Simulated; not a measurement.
# Zr, Zr36N defect cell: relaxing cell and atoms, single point and relaxing the atoms, part 2 of 4

Aim: for Zr, Zr36N defect cell, 6 runs in a chain (relaxing cell and atoms, single point and relaxing the atoms).

DFT PBEsol, scalar-relativistic, plane waves, PAW.

### 4 Relaxing the atoms: Zr36N defect cell

It takes the final geometry of step 3: N added.

Contents of input.yaml:

```yaml
crystal:
  lattice:
    - [9.5563918627, 0.0, 0.0]
    - [-4.7781959313, 8.2760781216, 0.0]
    - [0.0, 0.0, 10.2262340187]
  atoms:
    - { symbol: Zr, position: [0.1111111111, 0.2222222222, 0.125] }
    - { symbol: Zr, position: [0.1111111111, 0.2222222222, 0.625] }
    - { symbol: Zr, position: [0.1111111111, 0.5555555556, 0.125] }
    - { symbol: Zr, position: [0.1111111111, 0.5555555556, 0.625] }
    - { symbol: Zr, position: [0.1111111111, 0.8888888889, 0.125] }
    - { symbol: Zr, position: [0.1111111111, 0.8888888889, 0.625] }
    - { symbol: Zr, position: [0.4444444444, 0.2222222222, 0.125] }
    - { symbol: Zr, position: [0.4444444444, 0.2222222222, 0.625] }
    - { symbol: Zr, position: [0.4444444444, 0.5555555556, 0.125] }
    - { symbol: Zr, position: [0.4444444444, 0.5555555556, 0.625] }
    - { symbol: Zr, position: [0.4444444444, 0.8888888889, 0.125] }
    - { symbol: Zr, position: [0.4444444444, 0.8888888889, 0.625] }
    - { symbol: Zr, position: [0.7777777778, 0.2222222222, 0.125] }
    - { symbol: Zr, position: [0.7777777778, 0.2222222222, 0.625] }
    - { symbol: Zr, position: [0.7777777778, 0.5555555556, 0.125] }
    - { symbol: Zr, position: [0.7777777778, 0.5555555556, 0.625] }
    - { symbol: Zr, position: [0.7777777778, 0.8888888889, 0.125] }
    - { symbol: Zr, position: [0.7777777778, 0.8888888889, 0.625] }
    - { symbol: Zr, position: [0.2222222222, 0.1111111111, 0.375] }
    - { symbol: Zr, position: [0.2222222222, 0.1111111111, 0.875] }
    - { symbol: Zr, position: [0.2222222222, 0.4444444444, 0.375] }
    - { symbol: Zr, position: [0.2222222222, 0.4444444444, 0.875] }
    - { symbol: Zr, position: [0.2222222222, 0.7777777778, 0.375] }
    - { symbol: Zr, position: [0.2222222222, 0.7777777778, 0.875] }
    - { symbol: Zr, position: [0.5555555556, 0.1111111111, 0.375] }
    - { symbol: Zr, position: [0.5555555556, 0.1111111111, 0.875] }
    - { symbol: Zr, position: [0.5555555556, 0.4444444444, 0.375] }
    - { symbol: Zr, position: [0.5555555556, 0.4444444444, 0.875] }
    - { symbol: Zr, position: [0.5555555556, 0.7777777778, 0.375] }
    - { symbol: Zr, position: [0.5555555556, 0.7777777778, 0.875] }
    - { symbol: Zr, position: [0.8888888889, 0.1111111111, 0.375] }
    - { symbol: Zr, position: [0.8888888889, 0.1111111111, 0.875] }
    - { symbol: Zr, position: [0.8888888889, 0.4444444444, 0.375] }
    - { symbol: Zr, position: [0.8888888889, 0.4444444444, 0.875] }
    - { symbol: Zr, position: [0.8888888889, 0.7777777778, 0.375] }
    - { symbol: Zr, position: [0.8888888889, 0.7777777778, 0.875] }
    - { symbol: "N", position: [0.0, 0.0, 0.25] }
scf:
  occupations: { method: methfessel_paxton, width: 0.1 }
output:
  forces: true
  stress: false
  eigenvalues: true
hamiltonian:
  xc: pbesol
kpoints:
  mp_grid: { grid: [4, 4, 4] }
relax:
  f_tol: 0.02
  adjacent_minimum: "off"
```

Command:

```
dft run input.yaml --threads 8 --pin off --max-ram 24576MiB --backend cpu --events-out ev --progress --plain --runs-dir out
```

The program printed:

```text
Warning: RAYON_NUM_THREADS=8 ignored (pool sized by the plan → 8); use --threads N
Engine: dft, x86_64-unknown-linux-gnu
Pseudopotentials: kind: paw
Pseudopotential: Zr, paw, valence charge 12, recommended cutoff 420 eV (normal), Zr.paw
Pseudopotential: N, paw, valence charge 5, recommended cutoff 420 eV (normal), N.paw
Functional definition: PBEsol
  exchange = pbesol_x
  correlation = pbesol_c
Crystal: 37 atoms, lattice volume = 808.787 Å³
Basis set: ecut = 420 eV, 15755 PW (Γ), exchange–correlation on 128×128×144 points (8 copies of the dense FFT grid, shifted against one another)
Bands: 263, of which v1, the nominal top of the filled ones, is band 219 counted from 1 (218 counted from 0)
Symmetry: 12 space group operations
Space group: P-3m1 (ITA 164), of the structure as read, at distance tolerance 9.3e-5 Å
k-points: 13 of 64
Non-local potential: Zr, projectors of the file, l = 0: 3, l = 1: 2, l = 2: 2, l = 3: 2
Non-local potential: N, projectors of the file, l = 0: 2, l = 1: 2, l = 2: 1
PAW form: soft (Blöchl's): semilocal exchange-correlation on the pseudo side does not see the compensation charge
PAW frozen core: Zr, regenerated for the run's functional, and the local potential with it (the file was generated under x = pbe(κ = 0.804, μ = 0.2195149727645171), c = pbe(β = 0.06672455060314922))
PAW frozen core: N, regenerated for the run's functional, and the local potential with it (the file was generated under x = pbe(κ = 0.804, μ = 0.2195149727645171), c = pbe(β = 0.06672455060314922))
PAW one-centre angular grid: Zr, 590 points (default); XC on 64 Gauss nodes
PAW one-centre angular grid: N, 110 points (default); XC on 64 Gauss nodes
Initial density: superposition of atomic densities (neutral atoms: chi_scale 0, normalization atom), corrected by the library's trained network
Initial wavefunctions: pseudopotential atomic-orbital guess
Functional: x = pbesol(κ = 0.804, μ = 0.12345679012345678), c = pbesol(β = 0.046)
SCF iter   1: F=—  HF=-149013.365629 eV  |F-HF|=—  |Δ(HF+E_count)|=         —  Δρ=5.12e-3  dr2=1.26e0  ethr=1.77e-3  ⟨swp⟩=6.9  Hψ=13847  notcnv=0
preconditioner: auto → Kerker (q_TF=auto, 2.462 Å⁻¹)  [metal: Δε(μ)=0.014 eV  Ē_g=2.862 eV  σ=0.100 eV  W_gap=0.12  n_scr=212 (ndim 8)  ℏωp=15.9 eV  f_vac=0.000  D(μ)=38.10/eV (n_scr^D=350)]
SCF iter   2: F=—  HF=-149013.310838 eV  |F-HF|=—  |Δ(HF+E_count)|=   5.48e-2  S|Δr|=    0.00e0  Δρ=2.37e-3  dr2=5.20e-2  ethr=2.89e-4  ⟨swp⟩=1.0  Hψ=3939  notcnv=0  defer=2
SCF iter   3: F=—  HF=-149013.307331 eV  |F-HF|=—  |Δ(HF+E_count)|=   3.51e-3  S|Δr|=    0.00e0  Δρ=9.87e-4  dr2=8.88e-3  ethr=1.19e-5  ⟨swp⟩=2.0  Hψ=3725  notcnv=0  defer=2
SCF iter   4: F=—  HF=-149013.308044 eV  |F-HF|=—  |Δ(HF+E_count)|=   7.13e-4  S|Δr|=    0.00e0  Δρ=2.22e-4  dr2=6.73e-4  ethr=2.03e-6  ⟨swp⟩=2.0  Hψ=4137  notcnv=0  defer=2
SCF iter   5: F=—  HF=-149013.307939 eV  |F-HF|=—  |Δ(HF+E_count)|=   1.05e-4  S|Δr|=    0.00e0  Δρ=7.48e-5  dr2=5.74e-5  ethr=1.54e-7  ⟨swp⟩=2.1  Hψ=4930  notcnv=0  defer=2
SCF iter   6: F=-149013.307924 eV  HF=-149013.307932 eV  |F-HF|=7.20e-6  |Δ(HF+E_count)|=   7.36e-6  S|Δr|=    0.00e0  Δρ=2.75e-5  dr2=9.30e-6  ethr=2.29e-9  ⟨swp⟩=9.8  Hψ=12978  notcnv=0
SCF 1 converged in 6 iterations: F = -149013.307924 eV  dr2 = 9.30e-6
relax step   1: F+E_penalty+E_count = -149013.30792442 eV  Δ(F+E_penalty+E_count) = +0.000e0 eV  max|allowed force component| = 3.715e-1 eV/Å  Δτ_max = 0.0000 Å  (6 SCF iters, dr2 threshold 1.00e-5 eV, accepted)
[... 12 lines left out ...]
relax step   2: F+E_penalty+E_count = -149013.24381570 eV  Δ(F+E_penalty+E_count) = +6.411e-2 eV  max|allowed force component| = 5.808e-1 eV/Å  Δτ_max = 0.0547 Å  (7 SCF iters, dr2 threshold 8.63e-6 eV, rejected (line search))
[... 10 lines left out ...]
relax step   3: F+E_penalty+E_count = -149013.35605377 eV  Δ(F+E_penalty+E_count) = -4.813e-2 eV  max|allowed force component| = 1.523e-2 eV/Å  Δτ_max = 0.0227 Å  (8 SCF iters, accepted)
SCF converged after 8 iterations
Stability not checked: this state was not tested for a lower state beside it, because cold or Methfessel-Paxton smearing, or corrected tetrahedra, fill the levels in a way that the test cannot read (fill_not_monotonic; see scf.lower_state_search)
Free energy (F): -149013.356054 eV
Harris-Foulkes:  -149013.356054 eV  (|F-HF|=5.36e-8)
Internal energy: -149013.352976 eV  (E = F + TS)
E sigma→0 (E₀):  -149013.355284 eV
Entropy (-TS):   -0.003078 eV (-0.083 meV/atom)
Fermi energy:    14.539272 eV
--- Per-component energies (eV) ---
  E_band       = -3186.767559
  E_kinetic    = 12142.118177
  E_local      = -22241.416781  (includes V_loc(G=0)·N_el)
  E_nonlocal   = 3007.132993
  E_hartree    = 6903.536863
  E_xc         = -5841.041457
  E_vxc        = -6935.115617  (∫ρ·V_xc dr)
  E_paw        = -104532.626476  (= ΣΔE_a)
  E_vpaw       = -2966.560344  (= ΣTr[D̂ρ^β])
  E_aug_tail   = 0.000949  (compensation charges beyond the density's cutoff)
  E_ewald      = -38457.051278
  E_core_change = 5.994035  (= ΣΔE_core)
  E_smearing   = -0.003078  (= −TS)
  E_closure    = -0.000000  (closes the sum)
  Σ components = -149013.356054   (vs F -149013.356054, Δ=0.00e0)
--- Forces (eV/Å), atoms counted from 1 ---
  atom   1  Zr    -0.00000000    -0.00167735    -0.00829471
  atom   2  Zr    -0.00000000    -0.00352978     0.00670258
  atom   3  Zr    -0.00245273    -0.00141609    -0.00739355
  atom   4  Zr     0.00180626     0.00104284    -0.00878594
  atom   5  Zr    -0.00145263     0.00083868    -0.00829471
  atom   6  Zr    -0.00305688     0.00176489     0.00670258
  atom   7  Zr    -0.01133720    -0.00654554    -0.00344255
  atom   8  Zr    -0.00477758    -0.00275833    -0.01522703
  atom   9  Zr     0.00245273    -0.00141609    -0.00739355
  atom  10  Zr    -0.00180626     0.00104284    -0.00878594
  atom  11  Zr     0.00000000     0.00283217    -0.00739355
  atom  12  Zr    -0.00000000    -0.00208569    -0.00878594
  atom  13  Zr     0.01133720    -0.00654554    -0.00344255
  atom  14  Zr     0.00477758    -0.00275833    -0.01522703
  atom  15  Zr     0.00000000     0.01309107    -0.00344255
  atom  16  Zr     0.00000000     0.00551667    -0.01522703
  atom  17  Zr     0.00145263     0.00083868    -0.00829471
  atom  18  Zr     0.00305688     0.00176489     0.00670258
  atom  19  Zr    -0.00145263    -0.00083868     0.00829471
  atom  20  Zr    -0.00305688    -0.00176489    -0.00670258
  atom  21  Zr    -0.00000000    -0.01309107     0.00344255
  atom  22  Zr    -0.00000000    -0.00551667     0.01522703
  atom  23  Zr    -0.01133720     0.00654554     0.00344255
  atom  24  Zr    -0.00477758     0.00275833     0.01522703
  atom  25  Zr    -0.00000000    -0.00283217     0.00739355
  atom  26  Zr     0.00000000     0.00208569     0.00878594
  atom  27  Zr    -0.00245273     0.00141609     0.00739355
  atom  28  Zr     0.00180626    -0.00104284     0.00878594
  atom  29  Zr     0.01133720     0.00654554     0.00344255
  atom  30  Zr     0.00477758     0.00275833     0.01522703
  atom  31  Zr     0.00145263    -0.00083868     0.00829471
  atom  32  Zr     0.00305688    -0.00176489    -0.00670258
  atom  33  Zr     0.00245273     0.00141609     0.00739355
  atom  34  Zr    -0.00180626    -0.00104284     0.00878594
  atom  35  Zr     0.00000000     0.00167735     0.00829471
  atom  36  Zr     0.00000000     0.00352978    -0.00670258
  atom  37  N      0.00000000     0.00000000     0.00000000
  max |Σ_I F_I| component: 1.08e-17 eV/Å
--- Band table (eV; the first three rows and the last of 13) ---
  k-point 0: bands = ["-34.0941", "-34.0087", "-34.0045", "-33.9830", "-33.9821", "-33.9821", "-33.9817", "-33.9760", "-33.9760", "-33.9333", "-33.9333", "-33.9331", "-33.9310", "-33.9301", "-33.9295", "-33.9295", "-33.9288", "-33.9256", "-33.9256", "-33.9247", "-33.9247", "-33.9163", "-33.8916", "-33.8916", "-33.8906", "-33.8906", "-33.8894", "-33.8894", "-33.8878", "-33.8878", "-33.8792", "-33.8788", "-33.8788", "-33.8773", "-33.8727", "-33.8727", "-12.7585", "-12.6199", "-12.4745", "-12.4745", "-12.4610", "-12.4610", "-12.4596", "-12.4596", "-12.4594", "-12.4586", "-12.4541", "-12.4508", "-12.4508", "-12.4468", "-12.4468", "-12.4458", "-12.4458", "-12.4195", "-12.3968", "-12.3966", "-12.3966", "-12.3949", "-12.3949", "-12.3890", "-12.3719", "-12.3568", "-12.3512", "-12.3389", "-12.3389", "-12.3323", "-12.3323", "-12.2389", "-12.2264", "-12.2142", "-12.2142", "-12.2121", "-12.2121", "-12.2017", "-12.1926", "-12.1825", "-12.1809", "-12.1791", "-12.1661", "-12.1661", "-12.1638", "-12.1638", "-12.1632", "-12.0415", "-12.0410", "-12.0410", "-12.0236", "-12.0236", "-12.0166", "-11.9175", "-11.9175", "-11.9173", "-11.9173", "-11.9143", "-11.9097", "-11.8905", "-11.8780", "-11.8736", "-11.8736", "-11.8683", "-11.8683", "-11.8679", "-11.8669", "-11.8665", "-11.8665", "-11.8634", "-11.8634", "-11.8009", "-11.8009", "-11.7956", "-11.7956", "-11.7949", "-11.7944", "-11.7944", "-11.7935", "-11.7928", "-11.7928", "-11.7912", "-11.7847", "-11.7698", "-11.7698", "-11.7653", "-11.7653", "-11.7503", "-11.7503", "-11.7473", "-11.7473", "-11.7470", "-11.7440", "-11.7291", "-11.7291", "-11.6734", "-11.6734", "-11.6696", "-11.6696", "-11.6688", "-11.6655", "-11.6569", "-11.6569", "-11.6519", "-11.6519", "-11.5884", "-11.5780", "-11.5780", "0.0788", "8.9186", "9.3911", "9.4258", "9.4258", "10.6279", "10.7512", "11.2196", "11.2196", "11.2414", "11.3255", "11.3641", "11.3641", "11.5447", "11.7004", "11.7074", "11.7185", "11.7185", "11.7251", "11.7251", "11.7252", "11.7252", "11.9288", "11.9977", "11.9977", "12.1060", "12.3066", "12.3137", "12.3137", "12.3601", "12.4525", "12.4525", "12.5023", "12.5110", "12.8833", "12.9060", "12.9060", "12.9135", "12.9135", "13.0403", "13.0403", "13.0967", "13.1597", "13.1597", "13.2007", "13.2007", "13.2409", "13.2451", "13.2700", "13.3594", "13.4271", "13.4827", "13.4827", "13.5793", "13.5810", "13.5810", "13.6007", "13.6019", "13.6049", "13.6049", "13.6313", "13.6313", "13.6559", "13.6559", "13.8787", "13.9166", "14.0652", "14.0652", "14.0793", "14.1415", "14.1415", "14.4891", "14.5629", "14.5629", "14.5792", "14.5792", "14.6350", "14.7899", "14.7899", "14.9150", "14.9150", "15.0681", "15.3259", "15.3259", "15.3407", "15.3502", "15.3502", "15.3649", "15.3649", "15.3717", "15.3717", "15.3739", "15.3858", "15.3858", "15.3959", "15.4103", "15.4103", "15.4143", "15.4209", "15.4243", "15.4243", "15.4312", "15.4312", "15.4375", "15.4463", "15.4463", "15.4496", "15.4496", "15.5002", "15.5564", "15.5564", "15.5618", "15.5807", "15.5999", "15.5999", "15.7626", "16.0123", "16.1236", "16.1236"]
[... 3 lines left out ...]
--- Relaxed structure (3 steps of the walk, 2 accepted, 0 SCFs on fresh bases) ---
  F+E_penalty+E_count = -149013.35605377 eV   max|allowed force component| = 1.523e-2 eV/Å
  atoms:
    - { symbol: Zr, position: [0.10991875999421406, 0.2198375199884281, 0.12489738384016108] }
    - { symbol: Zr, position: [0.11180924210579454, 0.22361848421158906, 0.6249810265639439] }
    - { symbol: Zr, position: [0.11145640169744853, 0.5557282008487243, 0.12369134409968763] }
    - { symbol: Zr, position: [0.11055647283184486, 0.5552782364159226, 0.6247201701523892] }
    - { symbol: Zr, position: [0.10991875999421408, 0.8900812400057859, 0.12489738384016108] }
    - { symbol: Zr, position: [0.11180924210579457, 0.8881907578942054, 0.6249810265639439] }
    - { symbol: Zr, position: [0.44636704570267516, 0.2231835228513375, 0.12341450426881503] }
    - { symbol: Zr, position: [0.4455221279866405, 0.2227610639933202, 0.625692640130336] }
    - { symbol: Zr, position: [0.44427179915127574, 0.5557282008487243, 0.12369134409968763] }
    - { symbol: Zr, position: [0.44472176358407756, 0.5552782364159224, 0.6247201701523892] }
    - { symbol: Zr, position: [0.4442717991512757, 0.8885435983025515, 0.12369134409968763] }
    - { symbol: Zr, position: [0.4447217635840776, 0.8894435271681552, 0.6247201701523892] }
    - { symbol: Zr, position: [0.7768164771486624, 0.22318352285133752, 0.12341450426881503] }
    - { symbol: Zr, position: [0.7772389360066798, 0.2227610639933202, 0.625692640130336] }
    - { symbol: Zr, position: [0.7768164771486625, 0.553632954297325, 0.12341450426881503] }
    - { symbol: Zr, position: [0.7772389360066799, 0.5544778720133596, 0.625692640130336] }
    - { symbol: Zr, position: [0.780162480011572, 0.8900812400057859, 0.12489738384016108] }
    - { symbol: Zr, position: [0.776381515788411, 0.8881907578942054, 0.6249810265639439] }
    - { symbol: Zr, position: [0.21983751998842813, 0.10991875999421405, 0.3751026161598389] }
    - { symbol: Zr, position: [0.22361848421158906, 0.1118092421057945, 0.8750189734360563] }
    - { symbol: Zr, position: [0.22318352285133755, 0.44636704570267505, 0.376585495731185] }
    - { symbol: Zr, position: [0.22276106399332027, 0.4455221279866404, 0.874307359869664] }
    - { symbol: Zr, position: [0.22318352285133755, 0.7768164771486624, 0.376585495731185] }
    - { symbol: Zr, position: [0.22276106399332024, 0.7772389360066797, 0.874307359869664] }
    - { symbol: Zr, position: [0.5557282008487243, 0.11145640169744847, 0.37630865590031237] }
    - { symbol: Zr, position: [0.5552782364159223, 0.11055647283184478, 0.8752798298476109] }
    - { symbol: Zr, position: [0.5557282008487243, 0.44427179915127574, 0.37630865590031237] }
    - { symbol: Zr, position: [0.5552782364159224, 0.4447217635840776, 0.8752798298476109] }
    - { symbol: Zr, position: [0.553632954297325, 0.7768164771486624, 0.376585495731185] }
    - { symbol: Zr, position: [0.5544778720133595, 0.7772389360066797, 0.874307359869664] }
    - { symbol: Zr, position: [0.8900812400057858, 0.10991875999421405, 0.3751026161598389] }
    - { symbol: Zr, position: [0.8881907578942054, 0.11180924210579453, 0.8750189734360563] }
    - { symbol: Zr, position: [0.8885435983025514, 0.44427179915127574, 0.37630865590031237] }
    - { symbol: Zr, position: [0.8894435271681551, 0.4447217635840776, 0.8752798298476109] }
    - { symbol: Zr, position: [0.8900812400057858, 0.7801624800115718, 0.3751026161598389] }
    - { symbol: Zr, position: [0.8881907578942054, 0.776381515788411, 0.8750189734360563] }
    - { symbol: N, position: [-6.213530989780191e-21, -2.2660210588004464e-20, 0.25] }
```

It took 68 s on 8 threads of Intel Xeon Platinum 8488C (Sapphire Rapids), shared host; peak memory 8.9 GiB.

Step by step:

```csv
step,E - E(step 1) (eV/cell),largest force component (eV/Å)
1,0.0000,0.3715
2,0.0641,0.5808
3,-0.0481,0.0152
```

Step 1 is the start. Step 2 was tried and not accepted.

### 5 Relaxing the atoms

It takes the final geometry of step 3: N added.

input.yaml: that of step 4 with these lines changed.

```diff
@@ -42,3 +42,3 @@
     - { symbol: Zr, position: [0.8888888889, 0.7777777778, 0.875] }
-    - { symbol: "N", position: [0.0, 0.0, 0.25] }
+    - { symbol: "N", position: [0.0, 0.0, 0.375] }
 scf:
@@ -56 +56,2 @@
   adjacent_minimum: "off"
+  escape_saddle: false
```

Command:

```
dft run input.yaml --threads 8 --pin off --max-ram 24576MiB --backend cpu --events-out ev --progress --plain --runs-dir out
```

The program printed, shortened:

```text
Warning: RAYON_NUM_THREADS=8 ignored (pool sized by the plan → 8); use --threads N
[...]
[... 4 set-up lines as earlier in the session ...]
[...]
Crystal: 37 atoms, lattice volume = 808.787 Å³
[...]
    - { symbol: Zr, position: [0.8905306454831751, 0.10946935451682493, 0.8750000000000001] }
    - { symbol: Zr, position: [0.8866656112958551, 0.44333280564792765, 0.37500000000000006] }
    - { symbol: Zr, position: [0.8904740673221451, 0.4452370336610726, 0.8750000000000001] }
    - { symbol: Zr, position: [0.8800218037929202, 0.7600436075858403, 0.37500000000000006] }
    - { symbol: Zr, position: [0.890530645483175, 0.7810612909663502, 0.8750000000000001] }
    - { symbol: N, position: [1.0708141321329882e-21, -5.523426330821131e-20, 0.37500000000000006] }
```

Run time: 2.4 min. Hardware: 8 threads of Intel Xeon Platinum 8488C (Sapphire Rapids), shared host; peak memory 7.6 GiB.

Step by step:

| step | energy from step 1 (eV/cell) | largest force component (eV/Å) |
| --- | --- | --- |
| 1 | 0.0000 | 4.4934 |
| 2 | -0.7508 | 0.7311 |
| 3 | -0.9674 | 0.1211 |
| 4 | -0.9710 | 0.0432 |
| 5 | -0.9719 | 0.0062 |

Step 1 is the start.

[end of part 2 of 4]
